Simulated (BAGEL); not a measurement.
# SF2 (sulfur difluoride) at HF/STO-3G (density fitting with cc-pvqz-jkfit)

What is the vertical ionisation energy of SF2 (sulfur difluoride) at HF/STO-3G (density fitting with cc-pvqz-jkfit)? 

Program for the calculation: BAGEL 1.2.2.

2 further runs of the same task are left out: 2 set aside as unsound or not needed.

**What is known from experiment.**

Sulfur difluoride (SF$_2$), free molecule

Sulfur difluoride is a bent triatomic molecule with a singlet ground state, $\tilde{X}\,^1A_1$ [5]. The data below refer to the gas, except for one set of vibrational frequencies measured in a matrix.

Microwave spectroscopy gives an S–F bond length of $1.5921$ Å and an F–S–F angle of $98.20^\circ$, as compiled in a reference work [2]. A second compilation lists $158.8$ pm and $98^\circ$ [1]. The two lengths differ by about $0.4$ pm, while the angles agree to the nearest degree.

The electric dipole moment is tabulated as $3.50 \times 10^{-30}$ C m [3] and as $1.05$ D [4], which are the same value to the precision quoted.

For the vibrational fundamentals of the ground state, a compilation of gas-phase spectroscopy gives $840$ cm$^{-1}$ for the symmetric stretch $\nu_1$, $357$ cm$^{-1}$ for the bend $\nu_2$ and $809$ cm$^{-1}$ for the antisymmetric stretch $\nu_3$ [7]. Later high-resolution work on the gas places $\nu_3$ a few wavenumbers higher. Compiled values for the matrix-isolated molecule are $825.4$, $357.5$ and $799.2$ cm$^{-1}$ in the same order [6]. The matrix values of the two stretches are thus lower by about $15$ and $10$ cm$^{-1}$, whereas the bend is almost unchanged. Anharmonicity puts the observed stretching fundamentals below the corresponding harmonic frequencies, by roughly $10$ cm$^{-1}$.

Three $5p$ Rydberg states have been observed by mass-selective (3+1) resonance-enhanced multiphoton ionization of $^{32}$SF$_2$, made by a pulsed discharge through SF$_6$ and argon in a molecular beam [5]. Their 0–0 band origins, given as three-photon energies above the vibrationless level of the ground state, are $71837$ cm$^{-1}$ for $\tilde{K}(5p_1)$, $72134$ cm$^{-1}$ for $\tilde{L}(5p_2)$ and $72336$ cm$^{-1}$ for $\tilde{M}(5p_3)$ [5]. These are energies between vibrational levels, and neither vertical excitation energies nor maxima of one-photon absorption. The symmetric S–F stretch, read from the band intervals of each progression, is $915$ cm$^{-1}$ in $\tilde{K}$, $912$ cm$^{-1}$ in $\tilde{L}$ and $926$ cm$^{-1}$ in $\tilde{M}$ [5]. These three frequencies describe the excited states and are to be compared with calculations on those states, not on the ground state.

Sources

[1] a printed reference work, on bonding and geometry of period 3 fluorides
[2] a printed reference work, on gas-phase molecular structures of inorganic molecules
[3] a printed reference work, on dipole and quadrupole moments of gas molecules
[4] a printed reference work, on electric dipole moments of small molecules
[5] "Observation of the 5p Rydberg states of sulfur difluoride radical by resonance-enhanced multiphoton ionization spectroscopy" (2008, arXiv:0808.1200)
[6] a printed reference work, on vibrational frequencies of triatomic metal halide molecules
[7] a printed reference work, on vibrational frequencies of triatomic metal halides

The runs below aren't set against these values.

## (1) The molecule

SF2: 3 atoms, total charge 0, spin state singlet. As SMILES, `FSF`. The shape is that of a PBE0-D4/def2-TZVP optimisation.

Bond lengths: F1–S2 1.590 Å, S2–F3 1.590 Å. Angles: F1–S2–F3 98.6°.

## (2) The energy at HF/STO-3G (density fitting with cc-pvqz-jkfit)

Input file calc.json:

```json
{ "bagel" : [

{
  "title" : "molecule",
  "basis" : "sto-3g",
  "df_basis" : "cc-pvqz-jkfit",
  "angstrom" : true,
  "geometry" : [
    { "atom" : "F", "xyz" : [       0.440140,       1.116450,       0.365400 ] },
    { "atom" : "S", "xyz" : [      -0.601990,       0.126530,      -0.315250 ] },
    { "atom" : "F", "xyz" : [       0.161840,      -1.242970,      -0.050150 ] }
  ]
},

{
  "title" : "hf"
},

{
  "title" : "print",
  "file" : "orbitals.molden",
  "orbitals" : true
}

]}
```

On the command line:

```bash
$ BAGEL_NUM_THREADS=1 BAGEL calc.json > calc.out
```

Standard output:

```text
* using 1 threads per process

  ===============================================================
  ===============================================================

  *** Geometry ***

  { "atom" : "F", "xyz" : [      0.831744,      2.109785,      0.690506 ] },
  { "atom" : "S", "xyz" : [     -1.137596,      0.239107,     -0.595736 ] },
  { "atom" : "F", "xyz" : [      0.305833,     -2.348873,     -0.094770 ] },

  Number of auxiliary basis functions:      360

  Since a DF basis is specified, we compute 2- and 3-index integrals:
    o Being stored without compression. Storage requirement is 0.001 GB

  Number of basis functions:       19
  Number of electrons      :       34

    * METHOD: MOLECULE                             0.07

  *** RHF ***

  === Nuclear Repulsion ===
   113.6011410477

      * DIIS with orbital gradients will be used.

  === RHF iteration (sto-3g) ===
      0       -589.11369938          0.01881152           0.01
      1       -589.16671359          0.00349124           0.01
      2       -589.16865307          0.00107269           0.01
      3       -589.16895468          0.00013491           0.01
      4       -589.16895944          0.00001943           0.01
      5       -589.16895952          0.00000626           0.01
      6       -589.16895953          0.00000151           0.01
      7       -589.16895954          0.00000012           0.01
      8       -589.16895954          0.00000003           0.01
      9       -589.16895954          0.00000000           0.01
    * SCF iteration converged.

    * Permanent dipole moment:
           (    0.241389,    -0.050734,     0.126411) a.u.

    * METHOD: HF                                   0.09

    * METHOD: PRINT                                0.00

  ===============================================================
```

Run time: 0.28 s. Hardware: 1 thread of Arm Neoverse V1, shared host.

## (3) The doublet cation at the same level

Input file input.json:

```json
{ "bagel" : [

{
  "title" : "molecule",
  "basis" : "sto-3g",
  "df_basis" : "cc-pvqz-jkfit",
  "angstrom" : "true",
  "geometry" : [
    { "atom" : "F", "xyz" : [       0.440140,       1.116450,       0.365400 ] },
    { "atom" : "S", "xyz" : [      -0.601990,       0.126530,      -0.315250 ] },
    { "atom" : "F", "xyz" : [       0.161840,      -1.242970,      -0.050150 ] }
  ]
},

{
  "title" : "uhf",
  "charge" : 1,
  "nopen" : 1
},

{
  "title" : "print",
  "file" : "orbitals.molden",
  "orbitals" : "true"
}

]}
```

On the command line:

```bash
$ BAGEL_NUM_THREADS=1 BAGEL input.json > input.out
```

Standard output:

```text
* using 1 threads per process

  ===============================================================
  ===============================================================

  *** Geometry ***

  { "atom" : "F", "xyz" : [      0.831744,      2.109785,      0.690506 ] },
  { "atom" : "S", "xyz" : [     -1.137596,      0.239107,     -0.595736 ] },
  { "atom" : "F", "xyz" : [      0.305833,     -2.348873,     -0.094770 ] },

  Number of auxiliary basis functions:      360

  Since a DF basis is specified, we compute 2- and 3-index integrals:
    o Being stored without compression. Storage requirement is 0.001 GB

  Number of basis functions:       19
  Number of electrons      :       34

    * METHOD: MOLECULE                             0.07

  *** Open-shell HF ***

  === Nuclear Repulsion ===
   113.6011410477

      * DIIS with orbital gradients will be used.

  === UHF iteration (sto-3g) ===
      0       -588.79875600          0.05392175           0.01
      1       -588.89617476          0.01924603           0.01
      2       -588.90829752          0.00783999           0.01
      3       -588.91064124          0.00299010           0.01
      4       -588.91226598          0.00109245           0.01
      5       -588.91262177          0.00016938           0.01
      6       -588.91268596          0.00004592           0.01
      7       -588.91272253          0.00002139           0.01
      8       -588.91275541          0.00001365           0.01
      9       -588.91278012          0.00000886           0.01
     10       -588.91279400          0.00000502           0.01
     11       -588.91279477          0.00000152           0.01
     12       -588.91279581          0.00000123           0.01
     13       -588.91279594          0.00000041           0.01
     14       -588.91279594          0.00000014           0.01
     15       -588.91279594          0.00000007           0.01
     16       -588.91279594          0.00000003           0.01
     17       -588.91279594          0.00000001           0.01
    * SCF iteration converged.

    * S^2 (UHF) is 0.7668

    * Permanent dipole moment:
           (    0.576205,    -0.121108,     0.301749) a.u.

    * METHOD: UHF                                  0.21

    * METHOD: PRINT                                0.00

  ===============================================================
```

It took 0.4 s on 1 thread of Arm Neoverse V1, shared host.

## (4) Results

At HF/STO-3G (density fitting with cc-pvqz-jkfit):

```
                                          quantity          value
                         singlet SF2: total energy  -589.16896 Eh
                        singlet SF2: dipole moment         0.70 D
                          singlet SF2: HOMO energy       -7.26 eV
                          singlet SF2: LUMO energy       10.56 eV
                        singlet SF2: HOMO–LUMO gap       17.82 eV
                      doublet cation: total energy  -588.91280 Eh
                              doublet cation: ⟨S²⟩          0.767
vertical ionisation energy (to the doublet cation)       6.971 eV
```

In words: Removing an electron at fixed nuclei costs 6.97 eV (673 kJ/mol). The negative HOMO energy of the first species, 7.26 eV, lies 0.29 eV above that difference. In a minimal basis such a difference can be off by several eV, whatever the method.
